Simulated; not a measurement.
# Re (hcp): from the first guess to the electronic structure, part 2 of 2

What volume does Re (hcp) take, and is it a metal or an insulator at this level? The pressure is brought towards zero step by step, and the electronic structure follows. Whether the element takes this structure at low temperature is a separate question.

DFT r²SCAN, scalar-relativistic, plane waves, PAW (the target; the first runs use scalar-relativistic PBE). The steps go on from the part before.

**3. First run at r²SCAN**

input.yaml

```yaml
crystal:
  lattice:
    - [2.7701289097, 0.0, 0.0]
    - [-1.3850644549, 2.3990020076, 0.0]
    - [0.0, 0.0, 4.5079876608]
  atoms:
    - { symbol: Re, position: [0.3333333333, 0.6666666667, 0.75] }
    - { symbol: Re, position: [0.6666666667, 0.3333333333, 0.25] }
basis:
  ecutwfc: 500
  ecutrho_ratio: 4
kpoints:
  mp_grid: { grid: [18, 18, 10] }
hamiltonian:
  xc: r2scan
scf:
  occupations: { method: gaussian, width: 0.05 }
output:
  forces: true
  stress: true
  eigenvalues: true
relax:
  f_tol: 0.02
  max_steps: 40
  cell: { stress_tol: 0.2, fix: [volume] }
```

Output, cut to the lines that bear on the results:

```text
Warning: RAYON_NUM_THREADS=8 ignored (pool sized by the plan → 8); use --threads N
[...]
Pseudopotentials: kind: paw
Pseudopotential: Re, paw, valence charge 15, recommended cutoff 500 eV (meta_gga), Re.paw
Functional definition: r2SCAN
[...]
Crystal: 2 atoms, lattice volume = 29.958 Å³
Basis set: ecut = 500 eV, 749 PW (Γ), exchange–correlation on 96×96×144 points (64 copies of the dense FFT grid, shifted against one another)
Bands: 19, of which v1, the nominal top of the filled ones, is band 15 counted from 1 (14 counted from 0)
Symmetry: 24 space group operations
Space group: P63/mmc (ITA 194), of the structure as read, at distance tolerance 3.1e-5 Å
k-points: 222 of 3240
[...]
SCF iter   1: F=—  HF=-21761.574384 eV  |F-HF|=—  |Δ(HF+E_count)|=         —  Δρ=9.43e-3  dr2=1.23e-2  dr2_τ=1.57e-1  ethr=1.77e-3  ⟨swp⟩=5.7  Hψ=20104  notcnv=0
[...]
--- Stress (GPa, compression-positive) ---
       -7.052601      -0.000000       0.000000
       -0.000000      -7.052601      -0.000000
        0.000000      -0.000000      -7.234463
  P = ⅓ Tr σ = -7.1132 GPa (-71.132 kbar)
--- Band table (eV; the first three rows and the last of 222) ---
  k-point 0: bands = ["-58.4446", "-58.3180", "-20.3265", "-19.2577", "-19.2577", "-19.0833", "-19.0833", "-19.0689", "13.0740", "16.4955", "21.6945", "21.7419", "21.7419", "22.5776", "22.5776", "23.5495", "23.5495", "23.7569", "26.7635"]
[...]
--- Relaxed structure (3 steps of the walk, 2 accepted, 1 SCFs on fresh bases) ---
  F+E_penalty+E_count = -21761.61342608 eV   max|allowed force component| = 3.007e-17 eV/Å   (the final SCF, on the basis selected at the relaxed cell)
  cell:  # Å, volume = 29.9580 Å³
    - [2.7753668538326877, 2.892211746380053e-11, 0.0]
    - [-1.387683426941391, 2.4035382002259387, 0.0]
    - [0.0, 0.0, 4.490987886242407]
  atoms:
    - { symbol: Re, position: [0.3333333333333333, 0.6666666666666667, 0.75] }
    - { symbol: Re, position: [0.6666666666666666, 0.33333333333333337, 0.25000000000000006] }
```

Run time: 8.2 s. Hardware: 8 threads of an x86-64 CPU, shared host; peak memory 0.71 GiB.

Step by step:

```
step  energy from step 1 (meV/atom)  largest force component (eV/Å)  pressure (GPa)  volume (Å³/atom)
   1                            0.0                           0.000           -7.13            14.979
   2                            0.7                           0.000           -7.06            14.979
   3                           -0.5                           0.000           -7.11            14.979
   4                           -0.5                           0.000           -7.11            14.979
```

Step 1 is the start. Step 2 was tried and not accepted. Step 4 repeats the geometry before it on a plane-wave basis chosen anew for the final cell, which leaves the energy as it was.

Read off: volume 14.979 Å³/atom, pressure -7.11 GPa, a metal on this mesh.

**4. Volume 14.269 Å³/atom, shape and atoms relaxed**

Changes to input.yaml since step 3:

```diff
@@ -2,5 +2,5 @@
   lattice:
-    - [2.7701289097, 0.0, 0.0]
-    - [-1.3850644549, 2.3990020076, 0.0]
-    - [0.0, 0.0, 4.5079876608]
+    - [2.7307838496, 0.0, 0.0]
+    - [-1.3653919248, 2.3649281859, 0.0]
+    - [0.0, 0.0, 4.4188454479]
   atoms:
@@ -22,4 +22,4 @@
 relax:
-  f_tol: 0.02
+  f_tol: 0.04
   max_steps: 40
-  cell: { stress_tol: 0.2, fix: [volume] }
+  cell: { stress_tol: 0.4, fix: [volume] }
```

Output, cut to the lines that bear on the results:

```text
Warning: RAYON_NUM_THREADS=8 ignored (pool sized by the plan → 8); use --threads N
[...]
[... 3 set-up lines as earlier in the session ...]
[...]
Crystal: 2 atoms, lattice volume = 28.537 Å³
Basis set: ecut = 500 eV, 713 PW (Γ), exchange–correlation on 80×80×144 points (64 copies of the dense FFT grid, shifted against one another)
Bands: 19, of which v1, the nominal top of the filled ones, is band 15 counted from 1 (14 counted from 0)
[... 2 set-up lines as earlier in the session ...]
k-points: 222 of 3240
[...]
SCF iter   1: F=—  HF=-21761.548714 eV  |F-HF|=—  |Δ(HF+E_count)|=         —  Δρ=9.78e-3  dr2=1.25e-2  dr2_τ=1.85e-1  ethr=1.77e-3  ⟨swp⟩=5.7  Hψ=20356  notcnv=0
[...]
--- Stress (GPa, compression-positive) ---
       12.234351       0.000000       0.000000
        0.000000      12.234351       0.000000
        0.000000       0.000000      12.375161
  P = ⅓ Tr σ = 12.2813 GPa (122.813 kbar)
--- Band table (eV; the first three rows and the last of 222) ---
  k-point 0: bands = ["-57.0491", "-56.8919", "-19.0714", "-17.8136", "-17.8136", "-17.6107", "-17.6107", "-17.5935", "14.1170", "17.4993", "22.9269", "22.9694", "22.9694", "23.8721", "23.8721", "24.9112", "24.9112", "25.2446", "28.3492"]
[...]
--- Relaxed structure (1 steps of the walk, 1 accepted, 1 SCFs on fresh bases) ---
  F+E_penalty+E_count = -21761.59423312 eV   max|allowed force component| = 6.939e-17 eV/Å   (the final SCF, on the basis selected at the relaxed cell)
  cell:  # Å, volume = 28.5374 Å³
    - [2.7307838495434984, 0.0, 0.0]
    - [-1.3653919247717492, 2.3649281859489317, 0.0]
    - [0.0, 0.0, 4.4188454479]
  atoms:
    - { symbol: Re, position: [0.33333333333333326, 0.6666666666666665, 0.7499999999999999] }
    - { symbol: Re, position: [0.6666666666666665, 0.33333333333333326, 0.24999999999999997] }
```

Run time: 4.4 s. Hardware: 8 threads of an x86-64 CPU, shared host; peak memory 0.67 GiB.

How the relaxation went:

```
step  energy from step 1 (meV/atom)  largest force component (eV/Å)  pressure (GPa)  volume (Å³/atom)
   1                            0.0                           0.000           12.28            14.269
   2                            0.0                           0.000           12.28            14.269
```

Step 1 is the start. Step 2 repeats the geometry before it on a plane-wave basis chosen anew for the final cell, which leaves the energy as it was.

This gives: volume 14.269 Å³/atom, pressure 12.28 GPa, metallic.

**5. Stepping to 14.696 Å³/atom, shape and atoms relaxed**

Changes to input.yaml since step 4:

```diff
@@ -2,5 +2,5 @@
   lattice:
-    - [2.7307838496, 0.0, 0.0]
-    - [-1.3653919248, 2.3649281859, 0.0]
-    - [0.0, 0.0, 4.4188454479]
+    - [2.7577772878, 0.0, 0.0]
+    - [-1.3788886439, 2.3883051892, 0.0]
+    - [0.0, 0.0, 4.4625251524]
   atoms:
@@ -22,4 +22,4 @@
 relax:
-  f_tol: 0.04
+  f_tol: 0.01
   max_steps: 40
-  cell: { stress_tol: 0.4, fix: [volume] }
+  cell: { stress_tol: 0.1, fix: [volume] }
```

Output, cut to the lines that bear on the results:

```text
Warning: RAYON_NUM_THREADS=8 ignored (pool sized by the plan → 8); use --threads N
[...]
[... 3 set-up lines as earlier in the session ...]
[...]
Crystal: 2 atoms, lattice volume = 29.392 Å³
Basis set: ecut = 500 eV, 713 PW (Γ), exchange–correlation on 96×96×144 points (64 copies of the dense FFT grid, shifted against one another)
Bands: 19, of which v1, the nominal top of the filled ones, is band 15 counted from 1 (14 counted from 0)
[... 2 set-up lines as earlier in the session ...]
k-points: 222 of 3240
[...]
SCF iter   1: F=—  HF=-21761.585310 eV  |F-HF|=—  |Δ(HF+E_count)|=         —  Δρ=9.60e-3  dr2=1.24e-2  dr2_τ=1.67e-1  ethr=1.77e-3  ⟨swp⟩=5.7  Hψ=20254  notcnv=0
[...]
--- Stress (GPa, compression-positive) ---
        0.037595      -0.000000       0.000000
       -0.000000       0.037595       0.000000
        0.000000       0.000000      -0.029788
  P = ⅓ Tr σ = 0.0151 GPa (0.151 kbar)
--- Band table (eV; the first three rows and the last of 222) ---
  k-point 0: bands = ["-57.9030", "-57.7652", "-19.8379", "-18.6982", "-18.6982", "-18.5130", "-18.5130", "-18.4976", "13.4758", "16.8843", "22.1726", "22.2183", "22.2183", "23.0797", "23.0797", "24.0776", "24.0776", "24.3302", "27.3782"]
[...]
--- Relaxed structure (1 steps of the walk, 1 accepted, 1 SCFs on fresh bases) ---
  F+E_penalty+E_count = -21761.62618530 eV   max|allowed force component| = 4.626e-18 eV/Å   (the final SCF, on the basis selected at the relaxed cell)
  cell:  # Å, volume = 29.3920 Å³
    - [2.7577772877916003, 0.0, 0.0]
    - [-1.3788886438958001, 2.3883051892072746, 0.0]
    - [0.0, 0.0, 4.4625251524]
  atoms:
    - { symbol: Re, position: [0.33333333333333326, 0.6666666666666665, 0.7499999999999999] }
    - { symbol: Re, position: [0.6666666666666666, 0.33333333333333326, 0.24999999999999997] }
```

Wall time 5 s (8 threads of an x86-64 CPU, shared host); peak memory 0.7 GiB.

Relaxation path:

```
step  energy from step 1 (meV/atom)  largest force component (eV/Å)  pressure (GPa)  volume (Å³/atom)
   1                            0.0                           0.000            0.02            14.696
   2                            0.0                           0.000            0.02            14.696
```

Step 1 is the start. Step 2 repeats the geometry before it on a plane-wave basis chosen anew for the final cell, which leaves the energy as it was. The run keeps the 24 symmetry operations that it found, so it can't reach a distortion that breaks them.

This gives: volume 14.696 Å³/atom, pressure 0.02 GPa, metallic.

**6. Pressure against volume so far**

```
step   level      mesh       relaxed  volume (Å³/atom)  pressure (GPa)
   2     PBE     8×8×4           all            14.979           -0.03
   3  r²SCAN  18×18×10  shape, atoms            14.979           -7.11
   4  r²SCAN  18×18×10  shape, atoms            14.269           12.28
   5  r²SCAN  18×18×10  shape, atoms            14.696            0.02
```

**7. The electronic structure**

Changes to input.yaml since step 5:

```diff
@@ -13,2 +13,8 @@
   mp_grid: { grid: [18, 18, 10] }
+  band_path:
+    path:
+      - [[0.0, 0.0, 0.0], [0.5, 0.0, 0.0], [0.33333333, 0.33333333, 0.0], [0.0, 0.0, 0.0], [0.0, 0.0, 0.5], [0.5, 0.0, 0.5], [0.33333333, 0.33333333, 0.5], [0.0, 0.0, 0.5]]
+      - [[0.5, 0.0, 0.5], [0.5, 0.0, 0.0]]
+      - [[0.33333333, 0.33333333, 0.5], [0.33333333, 0.33333333, 0.0]]
+    npoints: 14
 hamiltonian:
@@ -17,2 +23,3 @@
   occupations: { method: gaussian, width: 0.05 }
+  n_extra_bands: 13
 output:
@@ -21,5 +28,4 @@
   eigenvalues: true
-relax:
-  f_tol: 0.01
-  max_steps: 40
-  cell: { stress_tol: 0.1, fix: [volume] }
+  populations: true
+  dos: { projected: true, de: 0.02, nscf_kmesh: { grid: [27, 27, 15] } }
+  bader: false
```

Output:

```text
Warning: RAYON_NUM_THREADS=8 ignored (pool sized by the plan → 8); use --threads N
scf.n_extra_bands = 13 over 15 filled bands (N_el = 30.0): the run solves 28 bands
[... 4 set-up lines as earlier in the session ...]
  parameter k0 = 0.174
  parameter k1 = 0.065
  parameter a1 = 4.9479
  exchange = r2scan_x(k0 = k0, k1 = k1, a1 = a1)
  correlation = r2scan_c
Crystal: 2 atoms, lattice volume = 29.392 Å³
Basis set: ecut = 500 eV, 713 PW (Γ), exchange–correlation on 96×96×144 points (64 copies of the dense FFT grid, shifted against one another)
Bands: 28, of which v1, the nominal top of the filled ones, is band 15 counted from 1 (14 counted from 0)
[... 2 set-up lines as earlier in the session ...]
k-points: 222 of 3240
[... 2 set-up lines as earlier in the session ...]
PAW frozen core: Re, regenerated for the run's functional (the file was generated under x = pbe(κ = 0.804, μ = 0.2195149727645171), c = pbe(β = 0.06672455060314922))
PAW one-centre angular grid: Re, 590 points (default); XC on 160 Gauss nodes
[... 2 set-up lines as earlier in the session ...]
Functional: x = r2scan, c = r2scan; τ floored in thin density (d = 2e-4 eV/Å³)
SCF iter   1: F=—  HF=-21761.585393 eV  |F-HF|=—  |Δ(HF+E_count)|=         —  Δρ=9.61e-3  dr2=1.25e-2  dr2_τ=1.67e-1  ethr=1.77e-3  ⟨swp⟩=5.8  Hψ=30015  notcnv=0  defer=580
preconditioner: auto → none  [metal: Δε(μ)=0.017 eV  Ē_g=15.764 eV  σ=0.050 eV  W_gap=0.18  n_scr=8 (ndim 8)  ℏωp=25.6 eV  f_vac=0.000  D(μ)=1.36/eV (n_scr^D=10)  sad-step TF]
SCF iter   2: F=—  HF=-21761.622300 eV  |F-HF|=—  |Δ(HF+E_count)|=   3.69e-2  Δρ=5.75e-3  dr2=4.01e-3  dr2_τ=5.37e-4  ethr=4.17e-5  ⟨swp⟩=2.0  Hψ=10713  notcnv=0  defer=1705
SCF iter   3: F=—  HF=-21761.626154 eV  |F-HF|=—  |Δ(HF+E_count)|=   3.85e-3  Δρ=6.24e-4  dr2=7.58e-5  dr2_τ=2.06e-5  ethr=1.34e-5  ⟨swp⟩=2.9  Hψ=8879  notcnv=0  defer=1705
SCF iter   4: F=—  HF=-21761.626182 eV  |F-HF|=—  |Δ(HF+E_count)|=   2.81e-5  Δρ=1.69e-4  dr2=2.16e-6  dr2_τ=1.44e-6  ethr=2.53e-7  ⟨swp⟩=2.0  Hψ=7016  notcnv=0  defer=1705
SCF iter   5: F=—  HF=-21761.626185 eV  |F-HF|=—  |Δ(HF+E_count)|=   2.94e-6  Δρ=2.52e-5  dr2=1.37e-7  dr2_τ=4.47e-8  ethr=7.18e-9  ⟨swp⟩=2.0  Hψ=6130  notcnv=0  defer=1705
SCF iter   6: F=-21761.626185 eV  HF=-21761.626185 eV  |F-HF|=6.06e-9  |Δ(HF+E_count)|=   6.32e-9  Δρ=6.29e-6  dr2=3.54e-9  dr2_τ=2.34e-9  ethr=3.33e-10  ⟨swp⟩=8.6  Hψ=27476  notcnv=0
SCF 1 converged in 6 iterations: F = -21761.626185 eV  dr2 = 3.54e-9
NSCF: frozen V_eff on 129 k-points
NSCF: frozen V_eff on 600 k-points
SCF converged after 6 iterations
Free energy (F): -21761.626185 eV
Harris-Foulkes:  -21761.626185 eV  (|F-HF|=6.06e-9)
Internal energy: -21761.624426 eV  (E = F + TS)
E sigma→0 (E₀):  -21761.625305 eV
Entropy (-TS):   -0.001760 eV (-0.880 meV/atom)
Fermi energy:    23.811262 eV
--- Per-component energies (eV) ---
  E_band       = -173.538687
  E_kinetic    = 1083.910007
  E_local      = -1515.216507  (includes V_loc(G=0)·N_el)
  E_nonlocal   = 98.592251
  E_hartree    = 544.615060
  E_xc         = -774.081310
  E_vxc        = -681.750389  (∫ρ·V_xc dr)
  E_paw        = -17378.326446  (= ΣΔE_a)
  E_vpaw       = -283.886676  (= ΣTr[D̂ρ^β])
  E_aug_tail   = -0.000068  (compensation charges beyond the density's cutoff)
  E_vtau       = 35.582732  (kinetic-family band-sum trace: ∫τ·v_τ [+ j·A + Jᵃ·Aᵃ] dr)
  E_ewald      = -3820.175672
  E_core_change = -0.941741  (= ΣΔE_core)
  E_smearing   = -0.001760  (= −TS)
  E_closure    = -0.000000  (closes the sum)
  Σ components = -21761.626185   (vs F -21761.626185, Δ=0.00e0)
--- Forces (eV/Å), atoms counted from 1 ---
  atom   1  Re    -0.00000000     0.00000000     0.00000000
  atom   2  Re    -0.00000000     0.00000000     0.00000000
  max |Σ_I F_I| component: 3.70e-17 eV/Å
--- Stress (GPa, compression-positive) ---
        0.037650      -0.000000       0.000000
       -0.000000       0.037650       0.000000
        0.000000       0.000000      -0.029355
  P = ⅓ Tr σ = 0.0153 GPa (0.153 kbar)
--- Band table (eV; the first three rows and the last of 222) ---
  k-point 0: bands = ["-57.9030", "-57.7652", "-19.8379", "-18.6982", "-18.6982", "-18.5130", "-18.5130", "-18.4976", "13.4758", "16.8843", "22.1726", "22.2182", "22.2182", "23.0797", "23.0797", "24.0776", "24.0776", "24.3302", "27.3782", "27.3782", "34.3426", "37.8653", "39.8964", "41.5319", "46.7372", "46.7372", "47.1196", "47.1196"]
  k-point 1: bands = ["-57.8997", "-57.7686", "-19.8073", "-18.6937", "-18.6937", "-18.5328", "-18.5176", "-18.5176", "13.6022", "16.8915", "22.0964", "22.1557", "22.1557", "23.0015", "23.0015", "23.9812", "24.2543", "24.2543", "27.3923", "27.3923", "34.8536", "37.5541", "40.5182", "41.1075", "45.4395", "45.4395", "48.3683", "48.7559"]
  k-point 2: bands = ["-57.8900", "-57.7785", "-19.7178", "-18.6807", "-18.6807", "-18.6343", "-18.5309", "-18.5309", "13.9694", "16.8881", "21.8894", "22.0388", "22.0388", "22.7979", "22.7979", "23.1514", "24.7035", "24.7035", "27.3908", "27.3908", "36.1869", "37.1517", "40.1822", "41.7789", "44.4030", "44.4030", "48.6976", "48.6976"]
  k-point 221: bands = ["-57.7389", "-57.7389", "-19.5638", "-19.5638", "-19.2874", "-19.2874", "-18.7381", "-18.7381", "19.0780", "19.0780", "19.9076", "19.9076", "21.5401", "21.5401", "23.8999", "23.8999", "27.3581", "27.3581", "33.7809", "33.7809", "34.8294", "34.8294", "36.9594", "36.9594", "44.6172", "44.6172", "45.6091", "45.6091"]
--- Löwdin populations: 2 sites ---
  site symbol       q [e]
     0     Re     14.8402
     1     Re     14.8402
  spilling = 0.010655 (of n_electrons = 30.000000)
```

Run time: 7.1 s. Hardware: 8 threads of an x86-64 CPU, shared host; peak memory 0.83 GiB.

Read off: volume 14.696 Å³/atom, pressure 0.02 GPa, metallic.

From the band file, the three levels under and over the Fermi level at the path's corners (eV, zero at the Fermi level):

```
point             filled           empty
    Γ  -1.59 -0.73 -0.73  0.27 0.27 0.52
    M  -1.85 -1.45 -0.61  4.20 4.60 4.75
    K  -2.22 -2.22 -0.04  3.19 3.19 3.69
    A  -1.72 -1.72 -1.72  2.72 2.72 2.72
    L  -6.56 -4.28 -4.28  0.46 0.46 0.90
    H  -3.90 -2.27 -2.27  0.09 0.09 3.55
```

Bands that cross the Fermi level on the path (counted from 0), with the number of crossings: 12: 3, 13: 3, 14: 4, 15: 7, 16: 4.

Counts of states by energy window, in eV from the Fermi level:

```
from  to  total  Re 5d  Re 6s
  -7  -6   1.22   0.77   0.42
  -6  -5   1.83   1.52   0.27
  -5  -4   1.67   1.51   0.12
  -4  -3   2.10   1.93   0.09
  -3  -2   1.77   1.62   0.09
  -2  -1   2.41   2.19   0.13
  -1   0   2.36   2.10   0.12
   0   1   1.30   1.15   0.05
   1   2   1.08   1.01   0.02
   2   3   1.28   1.22   0.04
   3   4   2.11   1.99   0.08
   4   5   1.86   1.69   0.11
   5   6   0.58   0.33   0.15
```

The projection uses the shells of the potentials' files: it has no valence p orbitals on Re, so such weight is missing from the shares.

**8. Summary of results**

This closing draws on all 2 parts.

| quantity | value |
| --- | --- |
| space group | P6_3/mmc (No. 194) |
| conventional cell | a = 2.758 Å, b = 2.758 Å, c = 4.463 Å, α = 90.00°, β = 90.00°, γ = 120.00° |
| volume | 14.696 Å³/atom |
| pressure | 0.02 GPa |
| gap | none (metal) |
| states at the Fermi level | 1.3 per eV per cell |

In words: The volume stayed near 14.70 Å³/atom, where the pressure is zero within 0.02 GPa. r²SCAN puts the volume about 2 % below the PBE estimate, which also had a coarser mesh. There is no gap at this level of theory; the largest share of the states at the Fermi level is Re 5d (94 % of the projected weight). Measured lattice constant a of Re: 2.761 Å (300 K; quoted in “Structural evolution of Re (0001) thin films grown on Nb (110) surfaces by molecular beam epitaxy”, 2010, arxiv:1008.4577). This calculation gives 2.758 Å (-0.1 %). The calculation is for 0 K without zero-point motion. A measured lattice constant c of Re is 4.46 Å (a printed reference work, textbook); the calculated 4.463 Å misses it by +0.1 %. That is within the rounding of the quoted value. Spin–orbit coupling is left out, though the cell holds Re; in elements this heavy it can shift levels and gaps by tenths of an eV.
